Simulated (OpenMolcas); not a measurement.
# CH3F (fluoromethane): levels of theory compared

We compute a comparison of 4 runs (B3LYP/6-31G*, PBE0/def2-SVP, BP86/def2-TZVP) of CH3F (fluoromethane). 

The results are computed with OpenMolcas 26.06.

**Experimental background.**

The species is fluoromethane, a symmetric top of C₃ᵥ symmetry, and most of the values are compiled ones from reference works. The compiled geometry has a C–F bond of 1.383 Å, a C–H bond of 1.100 Å and an H–C–H angle of 110.6° [6]; a rounded C–F length of 139 pm is also tabulated [10]. Hard X-ray diffraction on the fluid near and above its critical point gave a C–F distance of 1.416 ± 0.008 Å, independent of density [9]. This distance, called an equilibrium one in the source, comes from a Debye-equation fit with a separate displacement parameter [9]. It exceeds the compiled 1.383 Å by 0.033 Å, about four times its stated uncertainty, and is unusually long for this molecule, so it is a poor reference for the free-molecule geometry. The rotational constant B, perpendicular to the symmetry axis, is 25536.12 MHz [8]. An older microwave value of 0.851204 cm⁻¹ [7] is about 0.07% lower on conversion; the former is preferred because it matches the well-established ground-state constant.

The C–F stretch ν₃ of the isolated monomer lies at 1048.6 cm⁻¹ in the infrared [13]. An older compiled value puts the CH₃ deformation ν₂ at 1468 cm⁻¹ [14], but this figure is closer to the degenerate deformation ν₅, which lies slightly above ν₂, so the assignment is doubtful. The electric dipole moment is given as 6.19 × 10⁻³⁰ C m [1], 1.85 D [2] and 1.858 D [3], which agree to within 0.01 D. The mean static polarisability, from the dielectric constant, is 3.30 × 10⁻⁴⁰ C² m² J⁻¹ [1].

Photoelectron spectroscopy gives an adiabatic ionisation energy of 12.54 eV and a vertical one of 13.05 eV for the 2e orbital [4]; another compilation has 12.47 eV for the first ionisation energy [5]. The vertical value is the one to set beside a calculation at the fixed geometry of the neutral molecule. Core-level binding energies from X-ray photoelectron spectroscopy are 293.6 ± 0.2 eV for C 1s and 692.4 ± 0.2 eV for F 1s [11]. The proton affinity is 598.9 kJ/mol [12], and the C–F bond strength, for dissociation into CH₃ and F, is 460 kJ/mol [10]. Relative to a static calculation, anharmonicity lowers the C–F stretch by roughly 20–30 cm⁻¹, zero-point energy lowers the bond strength by roughly 25 kJ/mol, and the dielectric polarisability includes a positive vibrational part beyond the electronic one.

The compiled ¹H NMR shifts of the methyl protons are 4.26 ppm [18], 4.3 ppm [17] and 4.5 ppm [16], and the geminal ²J(H–H) coupling is −9.6 Hz [15]; these are suited only to coarse comparison.

Sources

[1] a printed reference work, on molecular polarisabilities and hyperpolarisabilities of small molecules
[2] a printed reference work, on gas-phase electric dipole moments of small molecules
[3] a printed reference work, on permittivity and dipole moments of gases
[4] a printed reference work, on ionization energies of small gas-phase molecules
[5] a printed reference work, on gas-phase proton affinities and ionisation energies
[6] a printed reference work, on calculated and experimental geometries of small molecules
[7] a printed reference work, on microwave rotational spectroscopy of symmetric top molecules
[8] a printed reference work, on rotational energy levels of symmetric rotor molecules
[9] "The structure of fluid trifluoromethane and methylfluoride" (2000, arXiv:cond-mat/0006157)
[10] a printed reference work, on naming, properties and preparation of alkyl halides
[11] a printed reference work, on core-level binding energies of small gas molecules
[12] a printed reference work, on gas-phase proton affinities of small molecules
[13] a printed reference work, on infrared predissociation spectroscopy of size-selected molecular clusters
[14] a printed reference work, on photoelectron spectra of fluoromethanes and halogenated ethane
[15] a printed reference work, on geminal proton coupling constants in NMR spectroscopy
[16] a printed reference work, on proton NMR chemical shifts of organic groups
[17] a printed reference work, on proton NMR shifts, units and azeotrope tables
[18] a printed reference work, on proton NMR chemical shifts and substituent effects

The runs below aren't set against these values.

**1. Starting point**

CH3F: 5 atoms, total charge 0, spin state singlet. SMILES: `CF`. The shape is that of a PBE0-D4/def2-TZVP optimisation.

Bond lengths: C1–F2 1.376 Å, C1–H3 1.092 Å, C1–H4 1.092 Å, C1–H5 1.092 Å. Angles: F2–C1–H3 109.1°, F2–C1–H4 109.1°, F2–C1–H5 109.1°, H3–C1–H4 109.9°, H3–C1–H5 109.9°, H4–C1–H5 109.9°.

**2. Energy and gradient at B3LYP/6-31G(d) (spherical functions) (run 1)**

Contents of coord.xyz:

```xyz
5

C     -0.050700     0.032900     0.007800
F      1.094100    -0.710500    -0.168600
H     -0.918700    -0.626900    -0.058000
H     -0.104800     0.796000    -0.772000
H     -0.019800     0.508500     0.990700
```

Contents of run.input:

```
&GATEWAY
 BasLib=$CurrDir
 Coord=coord.xyz
 Basis=6-31Gs
 Group=NoSym

&SEWARD
 GridInput
 Grid=UltraFine
 End of Grid

&SCF
 KSDFT=B3LYP
 Thresholds=1e-10 1e-07 1e-07 1e-05
 PrOrbitals=0

&ALASKA
```

The basis set 6-31G* is read from a file made from the Basis Set Exchange's data (not shown).

On the command line:

```
$ export MOLCAS_MEM=1860
$ pymolcas run.input > run.log
```

What it wrote:

```text
--- Start Module: gateway ---
[...]
--- Stop Module: gateway /rc=_RC_ALL_IS_WELL_ ---
[...]
      Basis functions           34
[...]
--- Start Module: scf ---
[...]
       Convergence after  12 Iterations
[...]
::    Total KS-DFT energy                            -139.7318238042
[...]
      Total spin, S                                     0.0000000000
[...]
      Total electronic charge=   18.000000
      Total            charge=   -0.000000
[...]
      Dipole Moment (debye):
      Origin of the operator (angstrom)=    0.5622   -0.3651   -0.0866
                   X= -1.4086E+00               Y=  9.1463E-01               Z=  2.1706E-01           Total=  1.6935E+00
      Quadrupole Moment (debye*angstrom):
[...]
--- Stop Module: scf /rc=_RC_ALL_IS_WELL_ ---
[...]
--- Start Module: alaska ---
[...]
 *              Molecular gradients               *
 **************************************************
  Irreducible representation: a
 ------------------------------------------------------------------------------------------
                              X                       Y                       Z
 ------------------------------------------------------------------------------------------
  C1               -9.78604251399062E-04    5.61426487774241E-04    1.60484656212545E-04
  F2               -5.47219086451811E-03    3.55352371580775E-03    8.46855170826277E-04
  H3                3.28330439340796E-03    2.96046525245952E-04   -1.13390567619276E-04
  H4                1.66161240546125E-03   -2.47598562006512E-03    1.25856565347338E-03
  H5                1.50587831707050E-03   -1.93501110874017E-03   -2.15251491289825E-03
 ------------------------------------------------------------------------------------------
--- Stop Module: alaska /rc=_RC_ALL_IS_WELL_ ---
[...]
```

Wall time 6.9 s (1 thread of Arm Neoverse V2, shared host); peak memory 0.37 GiB.

**3. Energy and gradient at B3LYP/6-31G(d) (Cartesian functions) (run 2)**

Contents of run.inp:

```
* CH3F Kohn-Sham DFT

&GATEWAY
  BASLIB=$CurrDir
  COORD
  5
  angstrom
  C       -0.050700       0.032900       0.007800
  F        1.094100      -0.710500      -0.168600
  H       -0.918700      -0.626900      -0.058000
  H       -0.104800       0.796000      -0.772000
  H       -0.019800       0.508500       0.990700
  BASIS=6-31Gs
  GROUP=NoSym

&SEWARD
  GRIDINPUT
  Grid=UltraFine
  End of Grid

&SCF
  KSDFT=B3LYP
  THRESHOLDS=1e-10 1e-07 1e-07 1e-05
  PRORBITALS=1 2

&ALASKA
```

The basis set 6-31G* is read from a file made from the Basis Set Exchange's data (not shown).

On the command line:

```
$ export MOLCAS_MEM=1860
$ pymolcas run.inp > run.log
```

What it wrote:

```text
--- Start Module: gateway ---
[...]
--- Stop Module: gateway /rc=_RC_ALL_IS_WELL_ ---
[...]
      Basis functions           36
[...]
--- Start Module: scf ---
[...]
       Convergence after  12 Iterations
[...]
::    Total KS-DFT energy                            -139.7337875618
[...]
      Total spin, S                                     0.0000000000
[...]
      Total electronic charge=   18.000000
      Total            charge=   -0.000000
[...]
      Dipole Moment (debye):
      Origin of the operator (angstrom)=    0.5622   -0.3651   -0.0866
                   X= -1.4073E+00               Y=  9.1381E-01               Z=  2.1686E-01           Total=  1.6919E+00
      Quadrupole Moment (debye*angstrom):
[...]
--- Stop Module: scf /rc=_RC_ALL_IS_WELL_ ---
[...]
--- Start Module: alaska ---
[...]
 *              Molecular gradients               *
 **************************************************
  Irreducible representation: a
 ------------------------------------------------------------------------------------------
                              X                       Y                       Z
 ------------------------------------------------------------------------------------------
  C1               -7.18709504293535E-04    3.92740876514974E-04    1.20418091125063E-04
  F2               -5.87611297231128E-03    3.81581736093040E-03    9.09097269702119E-04
  H3                3.31159652080970E-03    2.35387371607665E-04   -1.24638301080282E-04
  H4                1.71801209169720E-03   -2.48749351783228E-03    1.22267927934283E-03
  H5                1.56521386409739E-03   -1.95645209122475E-03   -2.12755633908124E-03
 ------------------------------------------------------------------------------------------
--- Stop Module: alaska /rc=_RC_ALL_IS_WELL_ ---
[...]
```

Wall time 7.2 s (1 thread of Arm Neoverse V2, shared host); peak memory 0.37 GiB.

Run 3 isn't shown in full; the table further down has it.

**4. Energy and forces at BP86/def2-TZVP (run 4)**

Contents of struct.xyz:

```xyz
5

C     -0.050700     0.032900     0.007800
F      1.094100    -0.710500    -0.168600
H     -0.918700    -0.626900    -0.058000
H     -0.104800     0.796000    -0.772000
H     -0.019800     0.508500     0.990700
```

Contents of run.input:

```
* CH3F Kohn-Sham DFT
>>> EXPORT MOLCAS_PRINT=2
&GATEWAY
BasLib = $CurrDir
Coord = struct.xyz
Basis = def2-TZVP
Group = NoSym
&SEWARD
GridInput
Grid=UltraFine
End of Grid
&SCF
KSDFT = 2
1.0 GGA_X_B88
1.0 GGA_C_P86
Thresholds = 1e-10 1e-07 1e-07 1e-05
PrOrbitals = 1 2
&ALASKA
```

The basis set def2-TZVP is read from a file made from the Basis Set Exchange's data (not shown).

On the command line:

```
$ export MOLCAS_MEM=1860
$ pymolcas run.input > run.log
```

What it wrote:

```text
--- Start Module: gateway ---
[...]
--- Stop Module: gateway /rc=_RC_ALL_IS_WELL_ ---
[...]
      Basis functions           80
[...]
--- Start Module: scf ---
[...]
       Convergence after  12 Iterations
[...]
::    Total KS-DFT energy                            -139.7997660826
[...]
      Total spin, S                                     0.0000000000
[...]
      Total electronic charge=   18.000000
      Total            charge=   -0.000000
[...]
      Dipole Moment (debye):
      Origin of the operator (angstrom)=    0.5622   -0.3651   -0.0866
                   X= -1.4118E+00               Y=  9.1675E-01               Z=  2.1755E-01           Total=  1.6974E+00
      Quadrupole Moment (debye*angstrom):
[...]
--- Stop Module: scf /rc=_RC_ALL_IS_WELL_ ---
[...]
--- Start Module: alaska ---
[...]
 *              Molecular gradients               *
 **************************************************
  Irreducible representation: a
 ------------------------------------------------------------------------------------------
                              X                       Y                       Z
 ------------------------------------------------------------------------------------------
  C1                6.31131752836644E-03   -4.16892781517353E-03   -9.63269110779819E-04
  F2               -1.24340464510073E-02    8.07399496928785E-03    1.91929352801878E-03
  H3                4.96857590454969E-03    3.04684597811877E-03    2.54465397013820E-04
  H4                7.89033947883766E-04   -4.19856719768763E-03    3.87124837239750E-03
  H5                3.65119070220410E-04   -2.75334593457677E-03   -5.08173818665281E-03
 ------------------------------------------------------------------------------------------
--- Stop Module: alaska /rc=_RC_ALL_IS_WELL_ ---
[...]
```

Wall time 16 s (1 thread of Arm Neoverse V2, shared host); peak memory 0.45 GiB.

**5. The series**

| run | level | Cartesian functions | energy (Eh) | dipole moment (D) | HOMO energy (eV) | LUMO energy (eV) | wall time |
| --- | --- | --- | --- | --- | --- | --- | --- |
| 1 | B3LYP/6-31G* (spherical functions) | no | -139.731824 | 1.69 | -9.01 | 2.89 | 6.9 s |
| 2 | B3LYP/6-31G* (Cartesian functions) | yes | -139.733788 | 1.69 | -9.03 | 2.88 | 7.2 s |
| 3 | PBE0/def2-SVP | no | -139.482795 | 1.81 | -9.52 | 2.28 | 7.5 s |
| 4 | BP86/def2-TZVP | no | -139.799766 | 1.70 | -8.06 | 0.91 | 16 s |

**6. Outcome**

```
                       quantity          value
            run 4: total energy  -139.79977 Eh
           run 4: dipole moment         1.70 D
             run 4: HOMO energy       -8.06 eV
             run 4: LUMO energy        0.91 eV
           run 4: HOMO–LUMO gap        8.98 eV
run 4: largest force on an atom     0.769 eV/Å
```

**Reading.** The dipole moment (its size) runs from 1.69 D (B3LYP/6-31G*) to 1.81 D (PBE0/def2-SVP). The two ends differ in method and basis. The HOMO–LUMO gap runs from 8.98 eV (BP86/def2-TZVP) to 11.91 eV (B3LYP/6-31G*). Totals of different functionals can't be ranked against each other. All runs together took 38 s, the longest 16 s.
